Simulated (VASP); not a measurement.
# TePb (Fm-3m) in VASP: further runs, part 2 of 2

VASP 6.6.1. Earlier steps stand in the parts before.

### Step 3. Single point, PBEsol

Contents of INCAR:

```
PREC     = Accurate       # precision mode
ENCUT    = 520            # plane-wave cutoff, eV
EDIFF    = 1E-7           # SCF threshold, eV
ISMEAR   = -1             # smearing method
SIGMA    = 0.02           # smearing width, eV
LREAL    = F              # projectors in reciprocal space
LASPH    = T              # aspherical terms in the spheres
NELM     = 100            # most SCF steps
ALGO     = Normal         # electronic algorithm
ISIF     = 2              # what is computed and relaxed
LWAVE    = F              # write WAVECAR
LCHARG   = F              # write CHGCAR
GGA      = PS             # functional
NBANDS   = 50             # bands
```

Contents of KPOINTS:

```
Automatic mesh
0
Gamma
  4 4 4
```

Contents of POSCAR:

```
TePb
1.0
    0.0000000000      0.0000000000      6.4620000000
    6.4620000000      0.0000000000      0.0000000000
    0.0000000000      6.4620000000      0.0000000000
Pb Te
4 4
Direct
    0.0000000000      0.0000000000      0.0000000000
    0.0000000000      0.5000000000      0.5000000000
    0.5000000000      0.5000000000      0.0000000000
    0.5000000000      0.0000000000      0.5000000000
    0.5000000000      0.5000000000      0.5000000000
    0.5000000000      0.0000000000      0.0000000000
    0.0000000000      0.0000000000      0.5000000000
    0.0000000000      0.5000000000      0.0000000000
```

Potentials or basis: VASP PAW PBE potentials, release 64 (Pb_d, Te).

Launch:

```
> cat potpaw_PBE.64/Pb_d/POTCAR potpaw_PBE.64/Te/POTCAR > POTCAR
> mpirun -np 1 vasp_std > vasp.out
```

OUTCAR:

```text
PREC = Accurate
   ENCUT = 520
   EDIFF = 1E-7
   ISMEAR = -1
   LREAL = F
   LASPH = T
   NELM = 100
   ISIF = 2
   GGA = PS

 ion  position               nearest neighbor table
   1  0.000  0.000  0.000-   6 3.23   7 3.23   8 3.23   7 3.23   8 3.23   6 3.23
   2  0.000  0.500  0.500-   5 3.23   7 3.23   8 3.23   8 3.23   7 3.23   5 3.23
   3  0.500  0.500  0.000-   5 3.23   6 3.23   8 3.23   5 3.23   6 3.23   8 3.23
   4  0.500  0.000  0.500-   5 3.23   6 3.23   7 3.23   6 3.23   5 3.23   7 3.23
   5  0.500  0.500  0.500-   2 3.23   3 3.23   4 3.23   3 3.23   4 3.23   2 3.23
   6  0.500  0.000  0.000-   1 3.23   3 3.23   4 3.23   4 3.23   3 3.23   1 3.23
   7  0.000  0.000  0.500-   1 3.23   2 3.23   4 3.23   1 3.23   2 3.23   4 3.23
   8  0.000  0.500  0.000-   1 3.23   2 3.23   3 3.23   2 3.23   1 3.23   3 3.23

  LATTYP: Found a simple cubic cell.
 ALAT       =     6.4620000000

  Lattice vectors:

 A1 = (   0.0000000000,   0.0000000000,   6.4620000000)
 A2 = (   6.4620000000,   0.0000000000,   0.0000000000)
 A3 = (   0.0000000000,   6.4620000000,   0.0000000000)

Analysis of symmetry for initial positions (statically):
[... 182 lines left out ...]
 Fermi energy:         5.7915768352

 k-point     1 :       0.0000    0.0000    0.0000
  band No.  band energies     occupation
      1     -11.2357      2.00000
      2     -11.2357      2.00000
      3     -11.2357      2.00000
      4     -11.1718      2.00000
      5     -11.1718      2.00000
      6     -11.1710      2.00000
[... 519 lines left out ...]
     49       6.7038      0.00000
     50       6.7038      0.00000

------------------------ aborting loop because EDIFF is reached ----------------------------------------

  FORCE on cell =-STRESS in cart. coord.  units (eV):
  Direction    XX          YY          ZZ          XY          YZ          ZX
  --------------------------------------------------------------------------------------
  -------------------------------------------------------------------------------------
  Total       -0.7435269     -0.7435269     -0.7435269     -0.0000000     -0.0000000     -0.0000000
  in kB       -4.4147528     -4.4147528     -4.4147528     -0.0000000     -0.0000000     -0.0000000
  external PRESSURE =      -4.4147528 kB  Pullay stress =       0.0000000 kB

 VOLUME and BASIS-vectors are now :
 -----------------------------------------------------------------------------
  energy-cutoff  :      520.00
  volume of cell :      269.84
      direct lattice vectors                 reciprocal lattice vectors
     0.000000000  0.000000000  6.462000000     0.000000000  0.000000000  0.154750851
     6.462000000  0.000000000  0.000000000     0.154750851  0.000000000  0.000000000
     0.000000000  6.462000000  0.000000000     0.000000000  0.154750851  0.000000000

 POSITION                                       TOTAL-FORCE (eV/Angst)
 -----------------------------------------------------------------------------------
      0.00000      0.00000      0.00000         0.000000     -0.000000      0.000000
      3.23100      3.23100      0.00000         0.000000     -0.000000     -0.000000
      3.23100      0.00000      3.23100        -0.000000      0.000000      0.000000
      0.00000      3.23100      3.23100        -0.000000     -0.000000      0.000000
      3.23100      3.23100      3.23100        -0.000000     -0.000000     -0.000000
      0.00000      0.00000      3.23100         0.000000      0.000000     -0.000000
      0.00000      3.23100      0.00000         0.000000     -0.000000     -0.000000
      3.23100      0.00000      0.00000        -0.000000     -0.000000     -0.000000
 -----------------------------------------------------------------------------------
    total drift:                                0.000000     -0.000000      0.000000

  FREE ENERGIE OF THE ION-ELECTRON SYSTEM (eV)
  ---------------------------------------------------
  free  energy   TOTEN  =       -33.0074227686 eV

  energy  without entropy=      -33.0074227637  energy(sigma->0) =      -33.00742277
```

It took 1.9 min on 1 thread of AMD EPYC 7R13 (Zen 3), shared host; peak memory 0.35 GiB.

Results:

- Free energy: -33.0074 eV
- Pressure: -0.4 GPa
- Band gap on the k mesh: 0.67 eV

Caveat: the PAW data sets were made with another functional, which shifts forces and pressure a little; spin-orbit coupling is left out, which moves the levels of the heavy elements.

### Step 4. Single point, PBE

Contents of INCAR:

```
SYSTEM = TePb
ALGO     = Normal         ! electronic algorithm
EDIFF    = 1E-6           ! SCF threshold, eV
ENCUT    = 520            ! plane-wave cutoff, eV
GGA      = PE             ! functional
ISIF     = 2              ! what is computed and relaxed
ISMEAR   = -1             ! smearing method
LASPH    = .TRUE.         ! aspherical terms in the spheres
LCHARG   = .TRUE.         ! write CHGCAR
LELF     = .TRUE.         ! ELF
LREAL    = .FALSE.        ! projectors in reciprocal space
LVHAR    = .TRUE.       
LWAVE    = .FALSE.        ! write WAVECAR
NBANDS   = 50             ! bands
NELM     = 100            ! most SCF steps
PREC     = Accurate       ! precision mode
SIGMA    = 0.02           ! smearing width, eV
```

Contents of KPOINTS:

```
k-points
0
G
  4 4 4
  0 0 0
```

Changes to POSCAR since step 3:

```diff
@@ -2,5 +2,5 @@
 1.0
-    0.0000000000      0.0000000000      6.4620000000
-    6.4620000000      0.0000000000      0.0000000000
-    0.0000000000      6.4620000000      0.0000000000
+    0.0000000000      0.0000000000      6.5721013690
+    6.5721013690      0.0000000000      0.0000000000
+    0.0000000000      6.5721013690      0.0000000000
 Pb Te
```

Launch:

```
> cat potpaw_PBE.64/Pb_d/POTCAR potpaw_PBE.64/Te/POTCAR > POTCAR
> mpirun -np 1 vasp_std > vasp.out
```

Wall time 2 min (1 thread of AMD EPYC 7R13 (Zen 3), shared host); peak memory 0.37 GiB.

It converged, with:

* Free energy: -30.0632 eV
* Pressure: -0.1 GPa
* Band gap on the k mesh: 0.83 eV

Levels at points of the mesh, in eV from the valence-band top:
```
           k point  band 37  band 38  band 39  band 40  band 41  band 42  band 43  band 44
(0.00, 0.00, 0.00)    -2.51    -1.15    -1.15    -1.15     3.51     3.51     3.51     4.02
(0.50, 0.00, 0.00)    -1.22    -1.22    -0.27    -0.27     1.73     1.73     2.55     2.55
(0.50, 0.50, 0.00)    -0.53    -0.53    -0.53    -0.53     1.69     1.69     1.69     1.69
(0.50, 0.50, 0.50)     0.00     0.00     0.00     0.00     0.83     0.83     0.83     0.83
```

Caveat: spin-orbit coupling is left out, which moves the levels of the heavy elements.

### Step 5. Summary

| level | cell | k mesh | gap on the mesh (eV) | pressure (GPa) |
| --- | --- | --- | --- | --- |
| PBE | a = 4.569 Å, angles 60.0°, 2 atoms, atomic positions A | 6 × 6 × 6 | 0.73 | 2.1 |
| PBEsol | a = 6.462 Å, 8 atoms, atomic positions B | 4 × 4 × 4 | 0.67 | -0.4 |
| PBE | a = 6.572 Å, 8 atoms, atomic positions B | 4 × 4 × 4 | 0.83 | -0.1 |

Alike in all rows: task single point; potentials or basis VASP PAW PBE potentials, release 64 (Pb_d, Te); no spin polarisation; cutoff (eV) 520; smearing fermi-dirac 0.02 eV.

Caveats: spin-orbit coupling is left out, which moves the levels of the heavy elements; the PAW data sets were made with another functional, which shifts forces and pressure a little (at least some runs).

Absolute energies hang on the potentials; compare differences alone.

### Step 6. Against experiment

Step 3. Measured gap of TePb: 0.19 eV (direct; 4.2 K; a printed reference work, monograph). This calculation gives 0.67 eV (+0.48 eV). Spin-orbit coupling on Pb, Te is left out. The value is that of PBEsol on a finite k mesh, which can miss the band edges, without temperature or zero-point motion.

Step 4. A measured gap of TePb is 0.19 eV (direct; 4.2 K; a printed reference work, monograph); the calculated 0.83 eV misses it by +0.64 eV. Spin-orbit coupling on Pb, Te is left out. The value is that of PBE on a finite k mesh, which can miss the band edges, without temperature or zero-point motion.
